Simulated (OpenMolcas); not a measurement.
# SF2 (sulfur difluoride): a chain of runs

We compute a series of 9 runs (HF/ANO-S-MB, CASSCF(20,12)/ANO-S-VDZ, DMRG(20,12)/ANO-S-VDZ) of SF2 (sulfur difluoride). The setting varied is the bond dimension. 

The results are computed with OpenMolcas 26.06.

**Experimental background.**

Sulfur difluoride (SF$_2$), free molecule

Sulfur difluoride is a bent triatomic molecule with a singlet ground state, $\tilde{X}\,^1A_1$ [5]. The data below refer to the gas, except for one set of vibrational frequencies measured in a matrix.

Microwave spectroscopy gives an S–F bond length of $1.5921$ Å and an F–S–F angle of $98.20^\circ$, as compiled in a reference work [2]. A second compilation lists $158.8$ pm and $98^\circ$ [1]. The two lengths differ by about $0.4$ pm, while the angles agree to the nearest degree.

The electric dipole moment is tabulated as $3.50 \times 10^{-30}$ C m [3] and as $1.05$ D [4], which are the same value to the precision quoted.

For the vibrational fundamentals of the ground state, a compilation of gas-phase spectroscopy gives $840$ cm$^{-1}$ for the symmetric stretch $\nu_1$, $357$ cm$^{-1}$ for the bend $\nu_2$ and $809$ cm$^{-1}$ for the antisymmetric stretch $\nu_3$ [7]. Later high-resolution work on the gas places $\nu_3$ a few wavenumbers higher. Compiled values for the matrix-isolated molecule are $825.4$, $357.5$ and $799.2$ cm$^{-1}$ in the same order [6]. The matrix values of the two stretches are thus lower by about $15$ and $10$ cm$^{-1}$, whereas the bend is almost unchanged. Anharmonicity puts the observed stretching fundamentals below the corresponding harmonic frequencies, by roughly $10$ cm$^{-1}$.

Three $5p$ Rydberg states have been observed by mass-selective (3+1) resonance-enhanced multiphoton ionization of $^{32}$SF$_2$, made by a pulsed discharge through SF$_6$ and argon in a molecular beam [5]. Their 0–0 band origins, given as three-photon energies above the vibrationless level of the ground state, are $71837$ cm$^{-1}$ for $\tilde{K}(5p_1)$, $72134$ cm$^{-1}$ for $\tilde{L}(5p_2)$ and $72336$ cm$^{-1}$ for $\tilde{M}(5p_3)$ [5]. These are energies between vibrational levels, and neither vertical excitation energies nor maxima of one-photon absorption. The symmetric S–F stretch, read from the band intervals of each progression, is $915$ cm$^{-1}$ in $\tilde{K}$, $912$ cm$^{-1}$ in $\tilde{L}$ and $926$ cm$^{-1}$ in $\tilde{M}$ [5]. These three frequencies describe the excited states and are to be compared with calculations on those states, not on the ground state.

Sources

[1] a printed reference work, on bonding and geometry of period 3 fluorides
[2] a printed reference work, on gas-phase molecular structures of inorganic molecules
[3] a printed reference work, on dipole and quadrupole moments of gas molecules
[4] a printed reference work, on electric dipole moments of small molecules
[5] "Observation of the 5p Rydberg states of sulfur difluoride radical by resonance-enhanced multiphoton ionization spectroscopy" (2008, arXiv:0808.1200)
[6] a printed reference work, on vibrational frequencies of triatomic metal halide molecules
[7] a printed reference work, on vibrational frequencies of triatomic metal halides

The runs below aren't set against these values.

### 1 Starting point

The species is SF2 (3 atoms), meant as a singlet with charge 0. SMILES: `FSF`. Geometry: relaxed at GFN2-xTB.

Bond lengths: F1–S2 1.632 Å, S2–F3 1.632 Å. Angles: F1–S2–F3 97.2°.

### 2 A single-point energy at HF/ANO-S-MB (run 1)

Input file coord.xyz:

```xyz
3

F      0.454740     1.131520     0.375070
S     -0.626960     0.131720    -0.328340
F      0.172220    -1.263230    -0.046730
```

Input file step1.inp:

```
&GATEWAY
  Coord
  coord.xyz
  Basis
  ANO-S-MB
  Group
  NoSym

&SEWARD

&SCF
  PrOrbitals
  1 1
```

Run with:

```console
$ export MOLCAS_MEM=1860
$ pymolcas step1.inp > step1.log
```

Log:

```text
--- Start Module: gateway ---
[...]
--- Stop Module: gateway /rc=_RC_ALL_IS_WELL_ ---
--- Start Module: seward ---
[...]
      Basis functions           19
--- Stop Module: seward /rc=_RC_ALL_IS_WELL_ ---
--- Start Module: scf ---
[...]
       Convergence after   9 Iterations
[...]
::    Total SCF energy                               -596.1802527010
[...]
      Total spin, S                                     0.0000000000
[...]
      Total electronic charge=   34.000000
      Total            charge=   -0.000000
[...]
      Dipole Moment (debye):
      Origin of the operator (angstrom)=   -0.1163    0.0244   -0.0609
                   X= -1.4350E+00               Y=  3.0122E-01               Z= -7.5152E-01           Total=  1.6476E+00
      Quadrupole Moment (debye*angstrom):
[...]
--- Stop Module: scf /rc=_RC_ALL_IS_WELL_ ---
[...]
```

Run time: 1.4 s. Hardware: 1 thread of Arm Neoverse V2, shared host; peak memory 0.37 GiB.

### 3 A single-point energy at CASSCF(20,12)/ANO-S-VDZ (RICD fitting) (run 2)

coord.xyz is that of step 2.

Input file step2.input:

```
&GATEWAY
  Coord=coord.xyz
  Basis=ANO-S-MB
  Group=NoSym

&SEWARD

&RASSCF
  FileOrb=$CurrDir/step1.ScfOrb
  Spin=1
  Nactel=20 0 0
  Inactive=7
  Ras2=12
  OrbListing=Nothing
>>> COPY $Project.RunFile RUNFIL1
>>> COPY $Project.RasOrb INPORB

&GATEWAY
  Coord=coord.xyz
  Basis=ANO-S-VDZ
  Group=NoSym
  RICD

&SEWARD
>>> COPY $Project.RunFile RUNFIL2

&EXPBAS

&RASSCF
  FileOrb=$Project.ExpOrb
  Spin=1
  Nactel=20 0 0
  Inactive=7
  Ras2=12
  OrbListing=Nothing
  OrbAppear=Compact
```

Run with:

```console
$ export MOLCAS_MEM=1860
$ pymolcas step2.input > step2.log
```

Log:

```text
--- Start Module: gateway ---
[...]
--- Stop Module: gateway /rc=_RC_ALL_IS_WELL_ ---
[...]
      Basis functions           19
[...]
      Number of active orbitals                 12
[...]
      Spin quantum number                      0.0
[...]
      Active orbitals                           12
[...]
      Number of CSFs                          1716
[...]
      Number of root(s) required                 1
[...]
      Convergence after  6 iterations
[...]
      printout of CI-coefficients larger than  0.05 for root  1
      energy=    -596.254766
      conf/sym  111111111111     Coeff  Weight
             1  222222222200  -0.96681 0.93472
            10  222222220220   0.08562 0.00733
            13  222222202220   0.06813 0.00464
            25  2222222ud2ud  -0.14411 0.02077
            60  222222220202   0.07635 0.00583
            63  222222202202   0.08149 0.00664
[...]
      Natural orbitals and occupation numbers for root  1
      sym 1:   1.999605   1.999571   1.996943   1.999771   1.992903   1.991080   1.999574   1.946968   1.942815   1.996548
               0.066727   0.067495
[...]
::    RASSCF root number  1 Total energy:   -596.25476570
[...]
      Basis functions           31
[...]
--- Start Module: expbas ---
[...]
--- Stop Module: expbas /rc=_RC_ALL_IS_WELL_ ---
--- Start Module: rasscf ---
[...]
      Convergence after  9 iterations
[...]
      Natural orbitals and occupation numbers for root  1
      sym 1:   1.999641   1.999607   1.996910   1.999798   1.993877   1.993128   1.999760   1.953001   1.951592   1.998264
               0.055594   0.058829
[...]
::    RASSCF root number  1 Total energy:   -596.35025744
[...]
      Total electronic charge=   34.000000
      Total            charge=   -0.000000
[...]
      Dipole Moment (debye):
      Origin of the operator (angstrom)=   -0.1163    0.0244   -0.0609
                   X= -1.7584E+00               Y=  3.6904E-01               Z= -9.2091E-01           Total=  2.0190E+00
      Quadrupole Moment (debye*angstrom):
[...]
--- Stop Module: rasscf /rc=_RC_ALL_IS_WELL_ ---
[...]
```

Wall time 5.7 s (1 thread of Arm Neoverse V2, shared host); peak memory 0.37 GiB.

Runs 3 to 4 aren't shown in full; the table further down has their settings and results.

### 4 The energy at DMRG(20,12)/ANO-S-VDZ (RICD fitting, bond dimension 8) (run 5)

coord.xyz is that of step 3.

Input file step5.input:

```
&GATEWAY
Coord = coord.xyz
Basis = ANO-S-VDZ
Group = NoSym
RICD
&SEWARD
&RASSCF
FileOrb = $CurrDir/step2.RasOrb
Spin = 1
Nactel = 20 0 0
Inactive = 7
Ras2 = 12
OrbListing = Nothing
OrbAppear = Compact
DMRG
RGInput
nsweeps = 6
max_bond_dimension = 8
EndRG
```

Run with:

```console
$ export MOLCAS_MEM=1860
$ pymolcas step5.input > step5.log
```

Log:

```text
--- Start Module: gateway ---
[...]
--- Stop Module: gateway /rc=_RC_ALL_IS_WELL_ ---
--- Start Module: seward ---
[...]
      Basis functions           31
--- Stop Module: seward /rc=_RC_ALL_IS_WELL_ ---
--- Start Module: rasscf ---
[...]
      Number of active orbitals                 12
[...]
      Spin quantum number                      0.0
[...]
      Active orbitals                           12
[...]
      Jacobi-Davidson threshold                   0.100E-10
[...]
      Number of root(s) required                 1
[...]
      Convergence after  7 iterations
[...]
      Natural orbitals and occupation numbers for root  1
      sym 1:   1.999779   1.999772   1.997688   1.999937   1.994670   1.994345   1.999952   1.954298   1.951916   1.998403
               0.053057   0.056182
[...]
::    RASSCF root number  1 Total energy:   -596.34821393
[...]
      Total electronic charge=   34.000000
      Total            charge=   -0.000000
[...]
      Dipole Moment (debye):
      Origin of the operator (angstrom)=   -0.1163    0.0244   -0.0609
                   X= -1.7670E+00               Y=  3.7116E-01               Z= -9.2536E-01           Total=  2.0288E+00
      Quadrupole Moment (debye*angstrom):
[...]
--- Stop Module: rasscf /rc=_RC_ALL_IS_WELL_ ---
[...]
```

Wall time 58 s (1 thread of Arm Neoverse V2, shared host); peak memory 0.12 GiB.

Runs 6 to 8 aren't shown in full; the table further down has their settings and results.

### 5 A single-point energy at DMRG(20,12)/ANO-S-VDZ (RICD fitting, bond dimension 128) (run 9)

coord.xyz is that of step 4.

Input file step9.input:

```
* F2S DMRG-SCF
&GATEWAY
Coord=coord.xyz
Basis=ANO-S-VDZ
Group=NoSym
RICD
&SEWARD
&RASSCF
FileOrb=$CurrDir/step2.RasOrb
Spin=1
Nactel=20 0 0
Inactive=7
Ras2=12
OrbListing=Nothing
OrbAppear=Compact
DMRG
RGInput
nsweeps = 6
max_bond_dimension = 128
EndRG
```

Run with:

```console
$ export MOLCAS_MEM=1860
$ pymolcas step9.input > step9.log
```

Log:

```text
--- Start Module: gateway ---
[...]
--- Stop Module: gateway /rc=_RC_ALL_IS_WELL_ ---
--- Start Module: seward ---
[...]
      Basis functions           31
--- Stop Module: seward /rc=_RC_ALL_IS_WELL_ ---
--- Start Module: rasscf ---
[...]
      Number of active orbitals                 12
[...]
      Spin quantum number                      0.0
[...]
      Active orbitals                           12
[...]
      Jacobi-Davidson threshold                   0.100E-10
[...]
      Number of root(s) required                 1
[...]
      Convergence after  4 iterations
[...]
      Natural orbitals and occupation numbers for root  1
      sym 1:   1.999641   1.999607   1.996909   1.999798   1.993877   1.993129   1.999760   1.952998   1.951586   1.998263
               0.055600   0.058832
[...]
::    RASSCF root number  1 Total energy:   -596.35025744
[...]
      Total electronic charge=   34.000000
      Total            charge=   -0.000000
[...]
      Dipole Moment (debye):
      Origin of the operator (angstrom)=   -0.1163    0.0244   -0.0609
                   X= -1.7583E+00               Y=  3.6901E-01               Z= -9.2085E-01           Total=  2.0188E+00
      Quadrupole Moment (debye*angstrom):
[...]
--- Stop Module: rasscf /rc=_RC_ALL_IS_WELL_ ---
[...]
```

Run time: 44 s. Hardware: 1 thread of Arm Neoverse V2, shared host; peak memory 0.12 GiB.

### 6 The series

```tsv
run	level	bond dimension	integral approximation	energy (Eh)	dipole moment (D) of the reference	wall time
1	HF/ANO-S-MB	–	none	-596.180253	1.65	1.4 s
2	CASSCF(20,12)/ANO-S-VDZ (RICD fitting)	–	RICD	-596.350257	2.02	5.7 s
3	DMRG(20,12)/ANO-S-VDZ (RICD fitting, bond dimension 2)	2	RICD	-596.307698	2.18	41 s
4	DMRG(20,12)/ANO-S-VDZ (RICD fitting, bond dimension 4)	4	RICD	-596.342060	2.05	42 s
5	DMRG(20,12)/ANO-S-VDZ (RICD fitting, bond dimension 8)	8	RICD	-596.348214	2.03	58 s
6	DMRG(20,12)/ANO-S-VDZ (RICD fitting, bond dimension 16)	16	RICD	-596.350088	2.02	61 s
7	DMRG(20,12)/ANO-S-VDZ (RICD fitting, bond dimension 32)	32	RICD	-596.350257	2.02	45 s
8	DMRG(20,12)/ANO-S-VDZ (RICD fitting, bond dimension 64)	64	RICD	-596.350257	2.02	44 s
9	DMRG(20,12)/ANO-S-VDZ (RICD fitting, bond dimension 128)	128	RICD	-596.350257	2.02	44 s
```

Convergence of the total energy of singlet SF2 with the bond dimension, against the last point:

```tsv
bond dimension	from the last (mEh)	wall time
2	+42.559	41 s
4	+8.197	42 s
8	+2.044	58 s
16	+0.169	61 s
32	+0.000	45 s
64	+0.000	44 s
128	+0.000	44 s
```

Convergence of the dipole moment (CASSCF density) of singlet SF2 with the bond dimension, against the last point:

```tsv
bond dimension	from the last (D)	wall time
2	+0.1642	41 s
4	+0.0330	42 s
8	+0.0100	58 s
16	+0.0002	61 s
32	+0.0000	45 s
64	+0.0000	44 s
128	+0.0000	44 s
```

### 7 Outcome

| quantity | value |
| --- | --- |
| run 9, DMRG(20,12)/ANO-S-VDZ: total energy | -596.35026 Eh |
| run 9, DMRG(20,12)/ANO-S-VDZ: dipole moment (CASSCF density) | 2.02 D |

For the total energy of singlet SF2 to stay within 10 mEh of the last point, 4 is the first point of the series from which all later ones do (42 s against 44 s). For the total energy of singlet SF2 to stay within 2 mEh of the last point, 16 is the first point of the series from which all later ones do (61 s against 44 s). For the dipole moment (CASSCF density) of singlet SF2 to stay within 0.1 D of the last point, 4 is the first point of the series from which all later ones do (42 s against 44 s). For the dipole moment (CASSCF density) of singlet SF2 to stay within 0.02 D of the last point, 8 is the first point of the series from which all later ones do (58 s against 44 s). In run 1 the basis is minimal, so the values are rough. All runs together took 5.7 min, the longest 61 s.
